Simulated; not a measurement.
# doublet [HNO2]+ at 6 levels

We compute a comparison of 6 runs (UHF/3-21G, U-wB97X/def2-TZVP, UCAM-B3LYP/def2-TZVP, UPBE-QIDH/def2-TZVP, UPBE0/def2-TZVP, RPA@PBE/def2-TZVP) of doublet [HNO2]+. 

The calculation is run with an electronic-structure code.

55 further runs of the same task are left out: 55 set aside as unsound or not needed.

**Experimental background.**

Nitrous acid has planar trans and cis conformers, which need separate calculations. For the ideal gas at 0 K, a reference work gives formation enthalpies from the elements of $-17.37 \pm 0.32$ kcal/mol (trans) and $-16.85 \pm 0.32$ kcal/mol (cis) [1]. Another compilation gives $-78.66$ and $-76.57$ kJ/mol, respectively, for the gas [2]; these fit room temperature rather than 0 K, since the thermal shift makes the formation enthalpy more negative by roughly 6 kJ/mol. Both place trans lower, by $0.52$ kcal/mol [1] and $2.09$ kJ/mol [2]. Zero-point energy makes the 0 K formation enthalpies less negative than static reaction energies, by roughly 5 kcal/mol. The total dipole moment of the gas-phase cis conformer is compiled as $1.423$ D [4].

Infrared spectra were taken at 11 K in solid argon, on material sublimed from electron-irradiated ice and redeposited with the argon; both conformers were identified by comparison with literature band positions [3]. The trans lines include the O–H stretch at $3568.4$ cm$^{-1}$, the N=O stretch at $1688.1$ cm$^{-1}$ and, as the lower member of a close pair, the N–O–H bend at $1263.8$ cm$^{-1}$ [3]. For cis, the N=O stretch lies at $1632.8$ cm$^{-1}$ and the N–O stretch at $850.2$ cm$^{-1}$ [3]. These are anharmonic fundamentals of a molecule held in a matrix. A harmonic calculation should place the O–H stretch higher, by roughly 200 cm$^{-1}$, mostly through anharmonicity, with a smaller contribution from the lowering of this mode by argon.

Sources

[1] a printed reference work, on enthalpies of formation of small gas molecules
[2] a printed reference work, on thermochemical data and chemical exergy of inorganic compounds
[3] "VIZSLA -- Versatile Ice Zigzag Sublimation Setup for Laboratory Astrochemistry" (2021, arXiv:2107.00445)
[4] a printed reference work, on electric dipole moments of small molecules

This is context; the session makes no direct comparison.

## (1) The molecule

[HNO2]+: 4 atoms, total charge +1, spin state doublet. SMILES of the parent species: `O=NO`. Geometry: relaxed at PBE0-D4/def2-TZVP. That shape belongs to the parent species and isn't relaxed for this state.

Bond lengths: O1–N2 1.162 Å, N2–O3 1.397 Å, O3–H4 0.967 Å. Angles: O1–N2–O3 111.2°, N2–O3–H4 102.9°.

## (2) The energy at UHF/3-21G (run 1)

Contents of job.yaml:

```yaml
crystal:
  periodic: [false, false, false]
  atoms:
    - symbol: O
      position_ang: [0.413650, 0.047230, 1.437260]
    - symbol: "N"
      position_ang: [0.320150, -0.419400, 0.377370]
    - symbol: O
      position_ang: [-0.362650, 0.434660, -0.492650]
    - symbol: H
      position_ang: [-0.371140, -0.062490, -1.321980]
basis:
  gaussian:
    orbitals: 3-21G.json
total_charge: 1
magnetization:
  spin_polarized: true
  initial_magnetization: 1
output: {orbitals: {seedname: orbitals}}
hamiltonian:
  xc: hf
accuracy: high
```

The basis set 3-21G is read from a file made from the Basis Set Exchange's data (not shown).

On the command line:

```console
dft run job.yaml --threads 1 --pin off --max-ram 3480MiB --events-out events.jsonl --progress --plain --runs-dir runs
```

What it wrote:

```text
Warning: RAYON_NUM_THREADS=1 ignored (pool sized by the plan → 1); use --threads N
Functional definition: HF
  name "HF"
  exchange = exact_x
  correlation = 0
573 factors; integrals over basis functions are off by at most 6.7e-9 eV
mean field evaluation 1: about -5521.6749 eV, gradient 3.2e1 eV
mean field evaluation 2: about -5521.6783 eV, gradient 3.2e1 eV
mean field evaluation 4: about -5525.7483 eV, gradient 3.8e0 eV
mean field evaluation 8: about -5526.0535 eV, gradient 9.2e-1 eV
mean field evaluation 16: about -5526.1684 eV, gradient 7.2e-2 eV
mean field evaluation 32: about -5526.1295 eV, gradient 3.9e-1 eV
mean field evaluation 64: about -5526.0533 eV, gradient 7.1e-1 eV
mean field evaluation 96: about -5526.1662 eV, gradient 2.5e-1 eV
mean field evaluation 128: about -5513.8580 eV, gradient 1.0e1 eV
mean field -5526.16885564 eV, -203.0829596730 hartree, gradient 2.9e-8 eV, S^2 0.901311; 2 other end points of the search recorded, 0 dependent functions left out
reference -5526.16885564 eV, -203.0829596730 hartree; 12, 11 occupied and 17, 18 virtual orbitals, 573 factors
Total energy: -5526.16885564 eV, -203.0829596730 hartree
```

Run time: 0.46 s. Hardware: 1 thread of Arm Neoverse V1, shared host.

## (3) A single-point energy at U-wB97X/def2-TZVP (run 2)

Contents of run.yaml:

```yaml
crystal:
  periodic: [false, false, false]
  atoms:
    - {symbol: O, position_ang: [0.413650, 0.047230, 1.437260]}
    - {symbol: "N", position_ang: [0.320150, -0.419400, 0.377370]}
    - {symbol: O, position_ang: [-0.362650, 0.434660, -0.492650]}
    - {symbol: H, position_ang: [-0.371140, -0.062490, -1.321980]}
basis:
  gaussian: {orbitals: def2-TZVP}
magnetization: {spin_polarized: true, initial_magnetization: 1}
accuracy: high
output: {orbitals: {seedname: orbitals}}
total_charge: 1
hamiltonian: {xc: {name: wB97X}}
```

On the command line:

```console
dft run run.yaml --threads 1 --pin off --max-ram 3480MiB --events-out events.jsonl --progress --plain --runs-dir runs
```

What it wrote, cut to the lines that bear on the results:

```text
Warning: RAYON_NUM_THREADS=1 ignored (pool sized by the plan → 1); use --threads N
Functional definition: wB97X
  name "wB97X"
[...]
      + exact_x_lr(omega)
[...]
      + integral(e_c_pw_opposite_spin*poly(b97_u_opposite, 1, cos1, cos2, cos3, cos4))
1704 factors; integrals over basis functions are off by at most 3.2e-9 eV
213 factors; integrals over basis functions are off by at most 1.9e-9 eV
[...]
mean field -5587.31863327 eV, -205.3301725522 hartree, gradient 5.6e-8 eV, S^2 0.759434; 0 other end points of the search recorded, 0 dependent functions left out
reference -5587.31863171 eV, -205.3301724948 hartree; 12, 11 occupied and 87, 88 virtual orbitals, 1704 factors
Total energy: -5587.31863171 eV, -205.3301724948 hartree
```

Wall time 30 s (1 thread of Arm Neoverse V1, shared host); peak memory 0.52 GiB.

Runs 3 to 5 aren't shown in full; the table further down has their settings and results.

## (4) A single-point energy at RPA@PBE/def2-TZVP (run 6)

Contents of input.yaml:

```yaml
crystal:
  periodic: [false, false, false]
  atoms:
    - {symbol: O, position_ang: [0.413650, 0.047230, 1.437260]}
    - {symbol: N, position_ang: [0.320150, -0.419400, 0.377370]}
    - {symbol: O, position_ang: [-0.362650, 0.434660, -0.492650]}
    - {symbol: H, position_ang: [-0.371140, -0.062490, -1.321980]}
basis:
  gaussian: {orbitals: def2-TZVP}
total_charge: 1
magnetization: {spin_polarized: true, initial_magnetization: 1}
hamiltonian: {xc: pbe}
correlation: {method: rpa, frozen_orbitals: {H: 0, "N": 1, O: 1}}
accuracy: high
```

On the command line:

```console
dft run input.yaml --threads 1 --pin off --max-ram 3480MiB --events-out events.jsonl --progress --plain --runs-dir runs
```

What it wrote, cut to the lines that bear on the results:

```text
Warning: RAYON_NUM_THREADS=1 ignored (pool sized by the plan → 1); use --threads N
Functional definition: PBE
  name "PBE"
[...]
1704 factors; integrals over basis functions are off by at most 3.2e-9 eV
[...]
mean field -5583.73045281 eV, -205.1983093522 hartree, gradient 2.4e-8 eV, S^2 0.752974; 2 other end points of the search recorded, 0 dependent functions left out
3 core orbitals not correlated: weight in the atoms' cores, before any rotation towards them, 1.000 or more for the frozen orbitals, at most 0.000 for the correlated occupied ones
reference -5559.04818593 eV, -204.2912527746 hartree; 9, 8 occupied and 87, 88 virtual orbitals, 1704 factors
Total energy: -5586.37264040 eV, -205.2954079551 hartree
```

It took 12 s on 1 thread of Arm Neoverse V1, shared host; peak memory 0.37 GiB.

## (5) The series

```
run                 level  frozen core orbitals  energy (Eh)  HOMO energy (eV)  LUMO energy (eV)   ⟨S²⟩  wall time
  1             UHF/3-21G                     –  -203.082960            -23.71             -8.56  0.901     0.46 s
  2     U-wB97X/def2-TZVP                     –  -205.330172            -21.37            -11.78  0.759       30 s
  3  UCAM-B3LYP/def2-TZVP                     –  -205.310461            -20.48            -12.96  0.760      8.4 s
  4   UPBE-QIDH/def2-TZVP                     3  -205.121409            -22.02            -11.09  0.789       13 s
  5       UPBE0/def2-TZVP                     –  -205.168978            -18.96            -14.13  0.759      8.1 s
  6     RPA@PBE/def2-TZVP                     3  -205.295408                 –                 –  0.753       12 s
```

## (6) Results

| quantity | value |
| --- | --- |
| run 6: total energy | -205.29541 Eh |
| run 6: RPA correlation energy (valence) | -1004.2 mEh |
| run 6: ⟨S²⟩ of the reference determinant | 0.753 |

**Reading.** Totals of different functionals can't be ranked against each other. Spin contamination of the reference: run 1 ⟨S²⟩ = 0.90. All runs together took 72 s, the longest 30 s.
